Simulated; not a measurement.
# SiMo3: field gradients as cell or settings change, part 3 of 4

Aim: follow the field gradients at the nuclei of SiMo3 through further changes. The cell is an entry of the Crystallography Open Database (COD). Its positions were relaxed in an earlier run. Planned: z stretched by -2 %, ions relaxed; z stretched by -1 %, ions relaxed; z stretched by +1 %, ions relaxed; z stretched by +2 %, ions relaxed.

DFT, PBE, plane-wave PAW, default files, scalar-relativistic, frozen cores. Earlier steps stand in the parts before.

## (4) Z stretched by +1 %, ions relaxed

input.yaml

```yaml
crystal:
  lattice:
    - [4.893, 0.0, 0.0]
    - [0.0, 4.893, 0.0]
    - [0.0, 0.0, 4.94193]
  atoms:
    - { symbol: Si, position: [0.0, 0.0, 0.0] }
    - { symbol: Si, position: [0.5, 0.5, 0.5] }
    - { symbol: Mo, position: [0.25, 0.0, 0.5] }
    - { symbol: Mo, position: [0.5, 0.75, 0.0] }
    - { symbol: Mo, position: [0.75, 0.0, 0.5] }
    - { symbol: Mo, position: [0.5, 0.25, 0.0] }
    - { symbol: Mo, position: [0.0, 0.5, 0.75] }
    - { symbol: Mo, position: [0.0, 0.5, 0.25] }
kpoints:
  mp_grid: { grid: [10, 10, 10] }
scf:
  occupations: { method: fermi_dirac, width: 0.05 }
hamiltonian:
  xc: pbe
  pseudopotentials: { kind: paw, frozen_core: stored }
output:
  forces: true
  stress: true
  populations: true
  efg: { quadrupole_moments_barn: { Mo: -0.022 } }
relax:
  f_tol: 0.02
  max_steps: 60
```

Launch:

```bash
> dft run input.yaml --threads 1 --pin off --max-ram 3072MiB --backend cpu --events-out ev --progress --plain --runs-dir out
```

Standard output:

```text
Warning: output.stress: scf.convergence.dr2_threshold = 1e-7 eV (the SCF's general default) is looser than the 8e-10 eV advised for a printed stress (1e-10 eV for each atom of the cell: 8). What an SCF threshold leaves in a stress goes as its square root, and in the free energy as the threshold itself, and one threshold admits the most on a small cell: of the crystals measured, under no hybrid functional and no lock of the moments, on runs that ended without the residual-converged pass, on stresses that held no estimate of that error, the worst erred by over 100 MPa in a component at 1e-7 eV an atom and by under 5 at 1e-10. Every solve of this run answers to scf.convergence.dr2_threshold, and the tensor of one is reported: a single SCF on the reported geometry and on this run's grids (its basis.xc_grid and basis.ecutrho_ratio typed), with scf.convergence.dr2_threshold at 8e-10 eV or tighter, prints it and tightens no other solve. Else set scf.convergence.dr2_threshold to 8e-10 eV or tighter. The threshold is an SCF's pass mark: one that does not reach it within its budget of iterations ends unconverged, or closes short of it on a stop that the run arms, and scf.convergence.dr2_threshold's page says what that costs each kind of run
Warning: RAYON_NUM_THREADS=1 ignored (pool sized by the plan → 1); use --threads N
Mo: output.efg is read without spin–orbit coupling, which moves field gradients at and beside such atoms by some per cent and up to a factor of two; PAW files take it under magnetization.noncollinear and magnetization.spin_orbit
Engine: dft, x86_64-unknown-linux-gnu
Pseudopotentials: kind: paw
Pseudopotential: Si, paw, valence charge 4, recommended cutoff 420 eV (normal), Si.paw
Pseudopotential: Mo, paw, valence charge 14, recommended cutoff 420 eV (normal), Mo.paw
Functional definition: PBE
  parameter kappa = 0.804
  parameter beta = 0.06672455060314922
  exchange = pbe_x(kappa = kappa, mu = beta*pi^2/3)
  correlation = pbe_c(beta = beta)
Crystal: 8 atoms, lattice volume = 118.317 Å³
Basis set: ecut = 420 eV, 2333 PW (Γ), exchange–correlation on 72×72×72 points (8 copies of the dense FFT grid, shifted against one another)
Bands: 56, of which v1, the nominal top of the filled ones, is band 46 counted from 1 (45 counted from 0)
Symmetry: 16 space group operations
Space group: P42/mmc (ITA 131), of the structure as read, at distance tolerance 4.9e-5 Å
k-points: 126 of 1000
Non-local potential: Si, projectors of the file, l = 0: 2, l = 1: 2, l = 2: 2
Non-local potential: Mo, projectors of the file, l = 0: 3, l = 1: 2, l = 2: 2, l = 3: 1
PAW form: soft (Blöchl's): semilocal exchange-correlation on the pseudo side does not see the compensation charge
PAW one-centre angular grid: Si, 110 points (default); XC on 64 Gauss nodes
PAW one-centre angular grid: Mo, 590 points (default); XC on 64 Gauss nodes
Initial density: superposition of atomic densities (neutral atoms: chi_scale 0, normalization atom), corrected by the library's trained network
Initial wavefunctions: pseudopotential atomic-orbital guess
Functional: x = pbe(κ = 0.804, μ = 0.2195149727645171), c = pbe(β = 0.06672455060314922)
SCF iter   1: F=—  HF=-31010.313127 eV  |F-HF|=—  |Δ(HF+E_count)|=         —  Δρ=4.56e-3  dr2=1.34e-2  ethr=1.77e-3  ⟨swp⟩=5.7  Hψ=24379  notcnv=0  defer=5
preconditioner: auto → Kerker (q_TF=auto, 2.616 Å⁻¹)  [metal: Δε(μ)=0.004 eV  Ē_g=5.213 eV  σ=0.050 eV  W_gap=0.02  n_scr=32 (ndim 8)  ℏωp=22.6 eV  f_vac=0.000  D(μ)=3.91/eV (n_scr^D=26)]
SCF iter   2: F=—  HF=-31010.313669 eV  |F-HF|=—  |Δ(HF+E_count)|=   5.41e-4  Δρ=2.56e-3  dr2=4.34e-3  ethr=1.45e-5  ⟨swp⟩=2.0  Hψ=9798  notcnv=0  defer=7
SCF iter   3: F=—  HF=-31010.313286 eV  |F-HF|=—  |Δ(HF+E_count)|=   3.82e-4  Δρ=3.16e-4  dr2=5.30e-5  ethr=4.72e-6  ⟨swp⟩=2.7  Hψ=11975  notcnv=0  defer=7
iter 4 did not close the SCF: its close was put off for the readings that it lacked (scf_convergence_deferred on its scf_iter line)
SCF iter   4: F=-31010.313286 eV  HF=-31010.313288 eV  |F-HF|=1.20e-6  |Δ(HF+E_count)|=   1.16e-6  Δρ=6.25e-5  dr2=3.49e-6  ethr=5.76e-8  ⟨swp⟩=2.5  Hψ=13279  notcnv=0  defer=7
iter 5 did not close the SCF: its close was put off for the readings that it lacked (scf_convergence_deferred on its scf_iter line)
SCF iter   5: F=-31010.313287 eV  HF=-31010.313287 eV  |F-HF|=3.40e-9  |Δ(HF+E_count)|=   3.74e-7  Δρ=1.14e-5  dr2=8.26e-8  ethr=3.79e-9  ⟨swp⟩=2.1  Hψ=9732  notcnv=0  defer=7
SCF iter   6: F=-31010.313287 eV  HF=-31010.313287 eV  |F-HF|=3.20e-10  |Δ(HF+E_count)|=   1.00e-8  Δρ=1.78e-6  dr2=1.79e-9  ethr=8.97e-11  ⟨swp⟩=1.0  Hψ=18808  notcnv=0
SCF 1 converged in 6 iterations: F = -31010.313287 eV  dr2 = 1.79e-9
relax step   1: F+E_penalty+E_count = -31010.31328720 eV  Δ(F+E_penalty+E_count) = +0.000e0 eV  max|allowed force component| = 1.369e-2 eV/Å  Δτ_max = 0.0000 Å  (6 SCF iters, dr2 threshold 1.00e-5 eV, accepted)
Initial density: handed on by an earlier stage of this run
Initial wavefunctions: those handed on with the density
iter 1 solved again at ethr=6.21e-12 eV; its pass at ethr=3.10e-3 eV (dr2=5.71e-9 eV) is discarded
SCF iter   1: F=—  HF=-31010.313297 eV  |F-HF|=—  |Δ(HF+E_count)|=         —  Δρ=2.38e-6  dr2=6.48e-9  ethr=6.21e-12  ⟨swp⟩=2.0  Hψ=19805  notcnv=0  defer=8
preconditioner: auto → Kerker (q_TF=auto, 2.616 Å⁻¹)  [metal: Δε(μ)=0.005 eV  Ē_g=5.209 eV  σ=0.050 eV  W_gap=0.02  n_scr=32 (ndim 8)  ℏωp=22.6 eV  f_vac=0.000  D(μ)=3.91/eV (n_scr^D=26)]
iter 2 did not close the SCF: its close was put off for the readings that it lacked (scf_convergence_deferred on its scf_iter line)
SCF iter   2: F=-31010.313287 eV  HF=-31010.313287 eV  |F-HF|=3.67e-10  |Δ(HF+E_count)|=   9.63e-6  Δρ=1.35e-6  dr2=1.50e-9  ethr=6.21e-12  ⟨swp⟩=3.5  Hψ=15976  notcnv=0  defer=8
iter 3 did not close the SCF: its close was put off for the readings that it lacked (scf_convergence_deferred on its scf_iter line)
SCF iter   3: F=-31010.313287 eV  HF=-31010.313287 eV  |F-HF|=1.24e-10  |Δ(HF+E_count)|=  2.91e-11  Δρ=8.64e-7  dr2=6.19e-10  ethr=1.64e-12  ⟨swp⟩=1.0  Hψ=6885  notcnv=0  defer=8
iter 4 did not close the SCF: its close was put off for the readings that it lacked (scf_convergence_deferred on its scf_iter line)
SCF iter   4: F=-31010.313287 eV  HF=-31010.313287 eV  |F-HF|=0.00e0  |Δ(HF+E_count)|=  1.46e-11  Δρ=7.12e-8  dr2=3.76e-12  ethr=1.00e-12  ⟨swp⟩=2.0  Hψ=9037  notcnv=0  defer=8
iter 5 did not close the SCF: its close was put off for the readings that it lacked (scf_convergence_deferred on its scf_iter line)
SCF iter   5: F=-31010.313287 eV  HF=-31010.313287 eV  |F-HF|=0.00e0  |Δ(HF+E_count)|=    0.00e0  Δρ=2.06e-8  dr2=2.94e-13  ethr=1.00e-12  ⟨swp⟩=1.0  Hψ=6885  notcnv=0  defer=8
SCF iter   6: F=-31010.313287 eV  HF=-31010.313287 eV  |F-HF|=3.64e-12  |Δ(HF+E_count)|=    0.00e0  Δρ=5.55e-9  dr2=5.57e-14  ethr=1.00e-12  ⟨swp⟩=1.0  Hψ=14445  notcnv=0
SCF 2 converged in 6 iterations: F = -31010.313287 eV  dr2 = 5.57e-14
relax step   2: F+E_penalty+E_count = -31010.31328720 eV  Δ(F+E_penalty+E_count) = -1.201e-10 eV  max|allowed force component| = 1.368e-2 eV/Å  Δτ_max = 0.0000 Å  (6 SCF iters, accepted)
NSCF: frozen V_eff on 126 k-points
the band table was solved once a step of the walk had ended and its energy, with any forces and stress, was formed, with the checks that follow a solve (26515 applications of the Hamiltonian). They found nothing against the state; the energy, forces and stress were not computed again (output.eigenvalues in the input reference)
SCF converged after 6 iterations
Free energy (F): -31010.313287 eV
Harris-Foulkes:  -31010.313287 eV  (|F-HF|=3.64e-12)
Internal energy: -31010.280864 eV  (E = F + TS)
E sigma→0 (E₀):  -31010.297076 eV
Entropy (-TS):   -0.032423 eV (-4.053 meV/atom)
Fermi energy:    19.468017 eV
--- Per-component energies (eV) ---
  E_band       = -367.996544
  E_kinetic    = 2742.184614
  E_local      = -5569.250900  (includes V_loc(G=0)·N_el)
  E_nonlocal   = 907.982627
  E_hartree    = 1948.626468
  E_xc         = -1216.980915
  E_vxc        = -1475.450631  (∫ρ·V_xc dr)
  E_paw        = -20234.673297  (= ΣΔE_a)
  E_vpaw       = -870.715523  (= ΣTr[D̂ρ^β])
  E_aug_tail   = 0.000320  (compensation charges beyond the density's cutoff)
  E_ewald      = -9588.169781
  E_smearing   = -0.032423  (= −TS)
  E_closure    = 0.000000  (closes the sum)
  Σ components = -31010.313287   (vs F -31010.313287, Δ=0.00e0)
--- Forces (eV/Å), atoms counted from 1 ---
  atom   1  Si     0.00000000    -0.00000000     0.00000000
  atom   2  Si     0.00000000     0.00000000    -0.00000000
  atom   3  Mo     0.01368337     0.00000000     0.00000000
  atom   4  Mo    -0.00000000     0.01368337     0.00000000
  atom   5  Mo    -0.01368337     0.00000000    -0.00000000
  atom   6  Mo     0.00000000    -0.01368337    -0.00000000
  atom   7  Mo     0.00000000     0.00000000    -0.00000000
  atom   8  Mo    -0.00000000     0.00000000     0.00000000
  max |Σ_I F_I| component: 6.94e-18 eV/Å
--- Stress (GPa, compression-positive) ---
        0.616754      -0.000000      -0.000000
       -0.000000       0.616754      -0.000000
       -0.000000      -0.000000      -2.592940
  P = ⅓ Tr σ = -0.4531 GPa (-4.531 kbar)
--- PAW observables at the nuclei: V_zz in 10²¹ V/m², potentials from the cell's mean, atoms counted from 1 ---
  atom   1  Si V_zz =    +0.279822   η = 0.0159   by run symmetry: allowed
            electrostatic potential = -1371.690094 V   contact ρ = none
  atom   2  Si V_zz =    +0.279822   η = 0.0159   by run symmetry: allowed
            electrostatic potential = -1371.690094 V   contact ρ = none
  atom   3  Mo V_zz =    +3.429185   η = 0.2461   by run symmetry: allowed   C_q = -1.8242 MHz
            electrostatic potential = -6361.220303 V   contact ρ = none
  atom   4  Mo V_zz =    +3.429185   η = 0.2461   by run symmetry: allowed   C_q = -1.8242 MHz
            electrostatic potential = -6361.220303 V   contact ρ = none
  atom   5  Mo V_zz =    +3.429185   η = 0.2461   by run symmetry: allowed   C_q = -1.8242 MHz
            electrostatic potential = -6361.220303 V   contact ρ = none
  atom   6  Mo V_zz =    +3.429185   η = 0.2461   by run symmetry: allowed   C_q = -1.8242 MHz
            electrostatic potential = -6361.220303 V   contact ρ = none
  atom   7  Mo V_zz =    +2.918946   η = 0.0000   by run symmetry: allowed   C_q = -1.5528 MHz
            electrostatic potential = -6361.214985 V   contact ρ = none
  atom   8  Mo V_zz =    +2.918946   η = 0.0000   by run symmetry: allowed   C_q = -1.5528 MHz
            electrostatic potential = -6361.214985 V   contact ρ = none
--- Band table (eV; the first three rows and the last of 126) ---
  k-point 0: bands = ["-41.8112", "-41.7109", "-41.6897", "-41.3901", "-41.3811", "-41.3811", "-17.0250", "-16.9780", "-16.7852", "-16.0428", "-16.0426", "-16.0426", "-15.5676", "-15.5676", "-15.5609", "-15.5519", "-15.5333", "-15.5333", "-15.4182", "-15.4151", "-15.4151", "-14.7200", "-14.6517", "-14.6517", "8.9996", "10.6003", "14.1715", "14.1715", "14.1872", "14.5800", "14.6220", "14.6220", "14.8690", "14.8859", "15.3392", "16.4044", "16.5130", "16.5130", "16.5381", "17.3160", "17.3160", "17.3651", "17.9047", "17.9371", "20.6609", "20.7012", "20.7012", "21.4473", "21.7470", "21.8162", "21.9960", "21.9960", "22.1071", "22.1526", "22.1669", "22.1669"]
  k-point 1: bands = ["-41.8075", "-41.7129", "-41.6839", "-41.3982", "-41.3811", "-41.3811", "-17.0232", "-16.9644", "-16.7560", "-16.0413", "-16.0413", "-16.0290", "-15.5889", "-15.5889", "-15.5631", "-15.5574", "-15.5092", "-15.5092", "-15.4217", "-15.4192", "-15.4192", "-14.7777", "-14.6518", "-14.6518", "9.0634", "10.5773", "14.2025", "14.2025", "14.3118", "14.3410", "14.6606", "14.6606", "14.8269", "15.1067", "15.4193", "16.2241", "16.4308", "16.4308", "16.5661", "17.3585", "17.3998", "17.3998", "17.9511", "18.0017", "20.5093", "20.6381", "20.6381", "21.5631", "21.5773", "21.7078", "21.8978", "21.8978", "22.0194", "22.1275", "22.1275", "22.1978"]
  k-point 2: bands = ["-41.7975", "-41.7186", "-41.6662", "-41.4216", "-41.3811", "-41.3811", "-17.0179", "-16.9496", "-16.6445", "-16.0380", "-16.0380", "-15.9898", "-15.6146", "-15.6146", "-15.5958", "-15.5474", "-15.4762", "-15.4762", "-15.4319", "-15.4300", "-15.4300", "-14.9433", "-14.6521", "-14.6521", "9.2452", "10.5165", "13.9705", "14.2897", "14.2897", "14.5432", "14.7560", "14.7560", "14.7737", "15.4179", "15.6966", "15.8933", "16.3044", "16.3044", "16.6467", "17.3341", "17.5089", "17.5089", "18.0172", "18.1389", "20.0183", "20.4944", "20.4944", "21.3194", "21.4973", "21.5495", "21.6590", "21.6590", "22.0542", "22.0542", "22.1030", "22.2349"]
  k-point 125: bands = ["-41.5669", "-41.5669", "-41.5668", "-41.5668", "-41.5579", "-41.5579", "-15.9514", "-15.9514", "-15.9399", "-15.9399", "-15.9364", "-15.9364", "-15.9254", "-15.9254", "-15.5736", "-15.5736", "-15.5621", "-15.5621", "-15.5621", "-15.5621", "-15.5014", "-15.5014", "-15.4855", "-15.4855", "10.8955", "10.8955", "14.7085", "14.7085", "14.7265", "14.7265", "14.7364", "14.7364", "16.3604", "16.3604", "16.3783", "16.3783", "16.3815", "16.3815", "17.7380", "17.7380", "17.7602", "17.7602", "18.2044", "18.2044", "18.2823", "18.2823", "18.3055", "18.3055", "20.6840", "20.6840", "20.7067", "20.7067", "20.7239", "20.7239", "21.6350", "21.6350"]
--- Relaxed structure (2 steps of the walk, 2 accepted, 0 SCFs on fresh bases) ---
  F+E_penalty+E_count = -31010.31328720 eV   max|allowed force component| = 1.368e-2 eV/Å
  atoms:
    - { symbol: Si, position: [0.0, 0.0, 0.0] }
    - { symbol: Si, position: [0.49999999999999994, 0.49999999999999994, 0.5] }
    - { symbol: Mo, position: [0.24999999999999997, 0.0, 0.5] }
    - { symbol: Mo, position: [0.49999999999999994, 0.7499999999999999, 0.0] }
    - { symbol: Mo, position: [0.7499999999999999, 0.0, 0.5] }
    - { symbol: Mo, position: [0.49999999999999994, 0.24999999999999997, 0.0] }
    - { symbol: Mo, position: [0.0, 0.49999999999999994, 0.7500000000000001] }
    - { symbol: Mo, position: [0.0, 0.49999999999999994, 0.25] }
--- Löwdin populations: 8 sites ---
  site symbol       q [e]
     0     Si      4.0999
     1     Si      4.0999
     2     Mo     13.8738
     3     Mo     13.8738
     4     Mo     13.8738
     5     Mo     13.8738
     6     Mo     13.8751
     7     Mo     13.8751
  spilling = 0.006029 (of n_electrons = 92.000000)
```

Wall time 3.1 min (1 thread of Intel Xeon at 2.50GHz (Skylake/Cascade Lake), shared host); peak memory 0.94 GiB.

Step by step:

| step | energy change (eV) | largest force component (eV/Å) |
| --- | --- | --- |
| 1 | 0.0000 | 0.014 |
| 2 | 0.0000 | 0.014 |

No atom moved: the forces were under the tolerance from the start.

State: no gap over 0.1 eV on the mesh, largest force 0.014 eV/Å, pressure -0.5 GPa.

Against step 2 (V_zz in 10²¹ V/m²):

| site | atoms | V_zz, step 2 | V_zz, step 4 | η, step 2 | η, step 4 |
| --- | --- | --- | --- | --- | --- |
| Si | 1, 2 | -0.59 | 0.28 | 0.07 | 0.02 |
| Mo3 | 3, 4, 5, … | 3.96 | 3.43 | 0.45 | 0.25 |
| Mo7 | 7, 8 | 5.26 | 2.92 | 0.00 | 0.00 |

The sizes of the gradients above 0.15 moved by 44 % in the median, 52 % at the site that moves most (small gradients counted from 0.15; Si, -0.59 to 0.28), with a change of sign at Si. With rigid cores the core electrons don't respond to the crystal's field.

(Part 3 of 4 ends here.)
